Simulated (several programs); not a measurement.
**What each method gives for SiC (P6_3mc)**

Measured values to be reproduced:
- volume: 10.34 Å³ an atom (from the lattice constants; hexagonal a; a printed reference work on structure and properties of silicon carbide ceramics)

SiC (P6_3mc) from a database structure, relaxed with r2SCAN in the unnamed code, was computed with several methods. The symmetry is P6_3mc (No. 186, hexagonal); a = 3.075 Å, c = 5.048 Å in the conventional setting, 10.34 Å³ an atom. Around Si lie 4 C at 1.88–1.90 Å; around C lie 4 Si at 1.88–1.90 Å. Spin-unpolarised throughout.

```
Si C
1.0
     3.07536    0.00000    0.00000
    -1.53768    2.66334    0.00000
     0.00000    0.00000    5.04811
Si C
2 2
Direct
  0.33333 0.66667 0.49959
  0.66667 0.33333 0.99959
  0.33333 0.66667 0.87541
  0.66667 0.33333 0.37541
```

Gaps and times are for a single point on this cell; volume and bulk modulus come from each method's own relaxation or energy curve at fixed shape, which is too stiff where a cell has free coordinates or axes. Times are rough, from shared hosts (AMD EPYC 7R13 Processor; Arm Neoverse V1; Intel Xeon 6975P-C). A double dagger marks a value from a curve with shape and coordinates held. A star marks a curve whose lowest point is an end point. PM6 (MOPAC), PM7 (MOPAC), GFN1-xTB (tblite), GFN2-xTB (tblite) treat a cluster of cells at its zone centre, which samples few k points: where these miss a band edge, the gap comes out too large for that reason alone. Gaps from k meshes are read at a limited set of points (mesh, symmetry points, PBE's band edges), so each method's own least gap may be somewhat smaller. Force fields have no electrons; where one was fitted to this phase, its volume and modulus reflect the fit. xTB and the PM methods were fitted mostly to molecules, and can miss a solid's gap by electronvolts. Minimal bases can be far off for gaps. Times of the plane-wave ladder aren't listed, since it ran on unlike processors and cards. GLLB-SC's gap includes the derivative discontinuity. G0W0 is at finite bands, cutoff and mesh. d marks a direct gap, i an indirect one (no mark: not told apart), a dash a value that wasn't computed or didn't pass its checks.

```csv
method,kind,gap (eV),own volume (Å³/atom),bulk modulus (GPa),atoms computed,processor time
PBEsol,semilocal,–,10.34,–,4,–
SiC_Erhart-Albe.tersoff (LAMMPS),force field,–,10.36,224‡,4,–
SiC.vashishta (LAMMPS),force field,–,10.17,234‡,4,–
SiCGe.tersoff (LAMMPS),force field,–,10.09,–,4,–
non-self-consistent DFTB (CP2K),tight binding,7.45 d,–,–,4,–
light PBE (260 eV and a coarse mesh),light plane-wave,2.24 i,–,–,4,0.9 s
LDA,semilocal,2.16 i,10.14,–,4,–
PBE,semilocal,2.28 i,10.50,213‡,4,–
PBE/SZV (CP2K),small basis,6.20 i,11.28*‡,199*‡,4,–
GFN1-xTB (tblite),tight binding,3.39,11.33*‡,202*‡,cluster,–
r2SCAN,semilocal,2.65 i,10.34,228‡,4,–
GLLB-SC (GPAW),model potential,3.82,–,–,4,–
PBE/single zeta (GPAW),small basis,4.48 i,–,–,4,–
GFN2-xTB (tblite),tight binding,3.00,10.46‡,233‡,cluster,–
PBE/DZVP (CP2K),small basis,2.33 i,10.46‡,214‡,4,–
PM7 (MOPAC),semi-empirical,7.61,11.18‡,345‡,cluster,–
LC-ωPBE,hybrid,7.94 i,–,–,4,–
G0W0@HSE06 (220 eV screening cutoff),many-body,3.57,–,–,4,–
G0W0@PBE0 (220 eV screening cutoff),many-body,3.73,–,–,4,–
G0W0@r2SCAN (220 eV screening cutoff),many-body,3.35,–,–,4,–
G0W0@PBE (300 eV screening cutoff),many-body,3.23,–,–,4,–
PM6 (MOPAC),semi-empirical,11.48,–,–,cluster,–
G0W0@LDA (140 eV screening cutoff),many-body,3.04,–,–,4,–
HSE06,hybrid,3.16 i,10.28,–,4,–
PBE0,hybrid,3.88 i,–,–,4,–
r2SCAN0,hybrid,4.11 i,–,–,4,–
DDH-PBE0,hybrid,3.18 i,–,–,4,–
```

Against HSE06 (3.16 eV) and with closed or daggered gaps left aside, the nearest gap at the points sampled is that of DDH-PBE0 (+0.02 eV) and the farthest that of PM6 (MOPAC) (+8.32 eV). HSE06 is only a yardstick of convenience, and nearness to it can be luck.

Volumes against r2SCAN's: PBEsol 0.0 %, SiC_Erhart-Albe.tersoff (LAMMPS) +0.2 %, SiC.vashishta (LAMMPS) -1.6 %, SiCGe.tersoff (LAMMPS) -2.4 %, LDA -1.9 %, PBE +1.6 %, HSE06 -0.5 %.

Comparison with experiment:
- Volume, measured 10.34 Å³ an atom: PBEsol 0.0 %, SiC_Erhart-Albe.tersoff (LAMMPS) +0.1 %, SiC.vashishta (LAMMPS) -1.7 %, SiCGe.tersoff (LAMMPS) -2.5 %, LDA -1.9 %, PBE +1.5 %, r2SCAN -0.1 %, HSE06 -0.6 %.
The calculations are for a static lattice; samples hold vibrations, temperature and, in optical gaps, excitons. A measured value is shown where most reports agree with it, and only for the quantities listed.
